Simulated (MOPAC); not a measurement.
# CH3 (methyl radical) at PM3

What is the vertical ionisation energy of CH3 (methyl radical) at PM3? 

Program for the calculation: MOPAC 23.2.5.

9 further runs of the same task are left out: 9 set aside as unsound or not needed.

**Experimental background.**

The values concern the free radical, except for two hyperfine splittings taken in condensed surroundings.

The adiabatic ionisation energy from ZEKE photoelectron spectroscopy of the gas-phase radical is 9.8380 ± 0.0004 eV, as compiled in [4]. Other reference works give 9.843 eV [5] and 9.84 eV [6] for the first ionisation energy.

The compiled electron affinity is 0.08 ± 0.03 eV [1]. Photoelectron imaging at 3.5 eV of a fragment from photodissociated pyruvate anions gave an adiabatic value of about 0.1 eV; the fragment was identified as CH₃⁻ with the help of a molecular dynamics simulation [2]. This is a consistency check rather than a finer measurement.

The compiled enthalpy of formation at 298 K is 145.7 kJ/mol [7] or 146.7 kJ/mol [8], and a standard value of 145.7 kJ/mol also appears in [9]. At 0 K it is 150.0 kJ/mol [8], the more direct counterpart of a calculation without thermal terms. At 298.16 K the gas has a compiled heat capacity Cp of 9.25 cal/(mol K) and an entropy of 46.38 cal/(mol K) [3].

The compiled H₂C–H dissociation energy is 462 kJ/mol [5], which matches a bond enthalpy near 298 K. A static well depth lies higher by roughly 30 kJ/mol, mainly because the radical loses zero-point energy when the bond breaks.

The radical is planar, with H–C–H angles of 120° [11]. Compiled C–H lengths are 1.074 Å [5], 1.079 Å [11] and 1.091 Å [10]. The last is unusually long against the accepted length of about 1.08 Å, and the other two are not a test at the level of a few thousandths of an ångström.

The isotropic ¹³C coupling, measured by EPR in liquid solution, is 3.85 mT as compiled in [13]. Out-of-plane vibration mixes carbon s character into the singly occupied orbital, so a calculation at the fixed planar geometry should fall below this value.

For CD₃, made by 248 nm photolysis of CD₃CN in a frozen ionic liquid at 50 K, the line separation is 3.3 G, against a quoted literature value of 3.4 G; the lines overlap the signal of another radical [12]. A calculated proton coupling must be divided by about 6.5 before its magnitude is compared.

Sources

[1] a printed reference work, on electron affinities of molecules and radicals
[2] "Photochemistry of the pyruvate anion produces CO2, CO, CH3–, CH3, and a low energy electron" (2022, doi:10.1038/s41467-022-28582-4)
[3] a printed reference work, on ab initio thermochemistry of hydrogen abstraction reactions
[4] a printed reference work, on photoelectron spectroscopy and thermochemistry of reactive organic molecules
[5] a printed reference work, on structure and properties of AH3 type molecules
[6] a printed reference work, on gas-phase proton affinities and ionisation energies
[7] a printed reference work, on hydrocarbon photochemistry in outer planet atmospheres
[8] a printed reference work, on gas-phase enthalpies of formation of atmospheric species
[9] a printed reference work, on standard thermodynamic properties of chemical substances
[10] a printed reference work, on fitting interatomic potentials for hydrocarbons
[11] a printed reference work, on INDO calculated versus experimental small molecule geometries
[12] "EPR Study of Radicals in Irradiated Ionic Liquids and Implications for the Radiation Stability of Ionic Liquid-Based Extraction Systems" (2007, arXiv:physics/0703027)
[13] a printed reference work, on EPR hyperfine couplings of sigma-type organic radicals

The runs below aren't set against these values.

## 1. The molecule

The species is CH3 (4 atoms), meant as a doublet with charge 0. As SMILES, `[CH3]`. The shape was relaxed beforehand at PM3.

Bond lengths: C1–H2 1.072 Å, C1–H3 1.072 Å, C1–H4 1.072 Å. Angles: H2–C1–H3 120.0°, H2–C1–H4 120.0°, H3–C1–H4 120.0°.

## 2. The harmonic vibrations at PM3

The input, job.mop:

```
THERMO UHF DOUBLET FORCE PM3 AUX(PRECISION=6) THREADS=1
CH3

C     -0.002824 1     0.000978 1    -0.008374 1
H      0.083493 1     0.899256 1     0.569686 1
H     -0.877163 1    -0.171204 1    -0.603577 1
H      0.784783 1    -0.725525 1     0.009400 1
```

Run with:

```
$ mopac job.mop
```

job.out:

```text
MOPAC v23.2.5
PM3 CALCULATION RESULTS
[...]
           Empirical Formula: C H3  =     4 atoms
      MOLECULAR POINT GROUP   :   D3h
[...]
 DIPOLE           X         Y         Z       TOTAL
 POINT-CHG.     0.000    -0.000     0.000     0.000
 HYBRID        -0.000     0.000     0.001     0.001
 SUM            0.000    -0.000     0.001     0.001
          GRADIENT NORM =   0.05553
[...]
          ZERO POINT ENERGY      18.411 KCAL/MOL
[...]
 FREQUENCY           630.14         C 1 -- H 2         +33.3% ( 46.6%)      0.0%
[...]
 FREQUENCY          1262.15         C 1 -- H 4         +62.4% ( 72.7%)      0.0%
[...]
 FREQUENCY          3182.17         C 1 -- H 2         +33.3% ( 56.7%)    100.0%
[...]
 FREQUENCY          3270.98         C 1 -- H 3         +59.1% ( 78.4%)     99.2%
[...]
   TEMP. (K)   PARTITION FUNCTION   H.O.F.    ENTHALPY  HEAT CAPACITY ENTROPY
                                   KCAL/MOL   CAL/MOLE    CAL/K/MOL  CAL/K/MOL
 298.00  VIB.     0.1055D+01                   106.6156     1.3028     0.4639
         ROT.     0.4116D+02                   888.2803     2.9808    10.3683
         INT.     0.4342D+02                   994.8959     4.2836    10.8322
         TRA.     0.5636D+26                  1480.4672     4.9680    34.0677
         TOT.                       27.954    2475.3630     9.2516    44.8999
 200.00  VIB.     0.1011D+01                    20.3949     0.4858     0.1239
         ROT.     0.2263D+02                   596.1613     2.9808     9.1796
[...]
           FORCE CONSTANT IN CARTESIAN COORDINATES (Millidynes/A)
    ATOM   CHEMICAL       X               Y               Z
   NUMBER   SYMBOL  FORCE CONSTANT  FORCE CONSTANT  FORCE CONSTANT
      1       C        9.153489        9.153488        0.565129
      2       H        5.789574        0.568586        0.061907
      3       H        1.873535        4.484625        0.061907
      4       H        1.874131        4.484027        0.061908
[...]
 * JOB ENDED NORMALLY *
[...]
```

Wall time 0.06 s (1 thread of AMD EPYC 9R45 (Zen 5), shared host).

## 3. The singlet cation: a single-point energy at PM3

The input, mol.mop:

```
charge=1 disp 1scf singlet pm3 aux(precision=9) threads=1
CH3

C     -0.002824 1     0.000978 1    -0.008374 1
H      0.083493 1     0.899256 1     0.569686 1
H     -0.877163 1    -0.171204 1    -0.603577 1
H      0.784783 1    -0.725525 1     0.009400 1
```

Run with:

```
$ mopac mol.mop
```

mol.out:

```text
MOPAC v23.2.5
PM3 CALCULATION RESULTS

 *  PM3        - The PM3 Hamiltonian to be used
 *  SINGLET    - SPIN STATE DEFINED AS A SINGLET
 *
 *
 *
 *                 CHARGE ON SYSTEM = +1
 *
 *
 *
 *  1SCF       - DO 1 SCF AND THEN STOP
 *  THREADS=1  - MULTI-THREADING NOT USED
 *  AUX        - OUTPUT AUXILIARY INFORMATION
 *  DISP       - PRINT DISPERSION AND HYDROGEN BOND ENERGIES
charge=1 disp 1scf singlet pm3 aux(precision=9) threads=1
 CH3

   ATOM   CHEMICAL          X               Y               Z
  NUMBER   SYMBOL      (ANGSTROMS)     (ANGSTROMS)     (ANGSTROMS)

     1       C         -0.00282400  *   0.00097800  *  -0.00837400  *
     2       H          0.08349300  *   0.89925600  *   0.56968600  *
     3       H         -0.87716300  *  -0.17120400  *  -0.60357700  *
     4       H          0.78478300  *  -0.72552500  *   0.00940000  *

          CARTESIAN COORDINATES

    NO.       ATOM           X           Y           Z

     1         C         -0.0028      0.0010     -0.0084
     2         H          0.0835      0.8993      0.5697
     3         H         -0.8772     -0.1712     -0.6036
     4         H          0.7848     -0.7255      0.0094

           Empirical Formula: C H3  =     4 atoms

      MOLECULAR POINT GROUP   :   D3h

 SINGLET STATE CALCULATION

      RHF CALCULATION, NO. OF DOUBLY OCCUPIED LEVELS = 3

 -------------------------------------------------------------------------------
 charge=1 disp 1scf singlet pm3 aux(precision=9) threads=1
 CH3

     1SCF WAS SPECIFIED, SO BFGS WAS NOT USED
     SCF FIELD WAS ACHIEVED

                              PM3 CALCULATION

          FINAL HEAT OF FORMATION =        256.61049 KCAL/MOL =    1073.65830 KJ/MOL

          TOTAL ENERGY            =      -3540.04216 KCAL/MOL = ELECTRONIC ENERGY + CORE-CORE REPULSION
          ENERGY OF ATOMS         =       3796.65265 KCAL/MOL
                              SUM =        256.61049 KCAL/MOL
          DISPERSION ENERGY       =          0.00000 KCAL/MOL
                              SUM =        256.61049 KCAL/MOL = FINAL HEAT OF FORMATION

          TOTAL ENERGY            =       -153.51076 EV
          ELECTRONIC ENERGY       =       -296.46066 EV
          CORE-CORE REPULSION     =        142.94991 EV
          COSMO AREA              =         53.38 SQUARE ANGSTROMS
          COSMO VOLUME            =         35.95 CUBIC ANGSTROMS

          IONIZATION POTENTIAL    =         22.743629 EV
          HOMO LUMO ENERGIES (EV) =        -22.744 -9.833
          NO. OF FILLED LEVELS    =          3
          MOLECULAR WEIGHT        =         15.0347         POINT GROUP:  D3h

          MOLECULAR DIMENSIONS (Angstroms)

            Atom       Atom       Distance
            H     4    H     2     1.85624
            H     3    H     4     1.60741
            H     2    C     1     0.00029

          SCF CALCULATIONS        =          1

          WALL-CLOCK TIME         =      0.000 SECONDS
          COMPUTATION TIME        =      0.004 SECONDS

   ATOM   CHEMICAL          X               Y               Z
  NUMBER   SYMBOL      (ANGSTROMS)     (ANGSTROMS)     (ANGSTROMS)

     1       C         -0.00282400  *   0.00097800  *  -0.00837400  *
     2       H          0.08349300  *   0.89925600  *   0.56968600  *
     3       H         -0.87716300  *  -0.17120400  *  -0.60357700  *
     4       H          0.78478300  *  -0.72552500  *   0.00940000  *

                             CARTESIAN COORDINATES

   1    C       -0.002824000     0.000978000    -0.008374000
   2    H        0.083493000     0.899256000     0.569686000
   3    H       -0.877163000    -0.171204000    -0.603577000
   4    H        0.784783000    -0.725525000     0.009400000

           Empirical Formula: C H3  =     4 atoms

      MOLECULAR POINT GROUP   :   D3h

                  EIGENVALUES
 -36.38058 -22.74391 -22.74363  -9.83250  -5.01816  -3.66763  -3.66750

              NET ATOMIC CHARGES AND DIPOLE CONTRIBUTIONS

  ATOM NO.   TYPE          CHARGE      No. of ELECS.   s-Pop       p-Pop
    1          C           0.790185        3.2098     1.22682     1.98299
    2          H           0.069957        0.9300     0.93004
    3          H           0.069918        0.9301     0.93008
    4          H           0.069941        0.9301     0.93006
 DIPOLE           X         Y         Z       TOTAL
 POINT-CHG.     0.000     0.000     0.000     0.000
 HYBRID         0.000     0.000    -0.000     0.000
 SUM            0.000     0.000    -0.000     0.000

          ATOMIC ORBITAL ELECTRON POPULATIONS

     Atom    s        px        py        pz
    1  C   1.22682   0.80139   0.78519   0.39642
    2  H   0.93004
    3  H   0.93008
    4  H   0.93006

 *                    *
 * JOB ENDED NORMALLY *
 *                    *

 TOTAL JOB TIME:             0.01 SECONDS

 == MOPAC DONE ==
```

Run time: 0.02 s. Hardware: 1 thread of AMD EPYC 9R45 (Zen 5), shared host.

## 4. Results

Level: PM3.

| quantity | value |
| --- | --- |
| run 2, PM3: heat of formation | 28.0 kcal/mol |
| singlet cation: total energy | -5.64142 Eh |
| singlet cation: HOMO energy | -22.74 eV |
| singlet cation: LUMO energy | -9.83 eV |
| singlet cation: HOMO–LUMO gap | 12.91 eV |
| singlet cation: heat of formation | 256.6 kcal/mol |
| vertical ionisation energy (to the singlet cation) | 9.915 eV |

What this shows: The vertical ionisation energy comes to 9.92 eV (957 kJ/mol). 
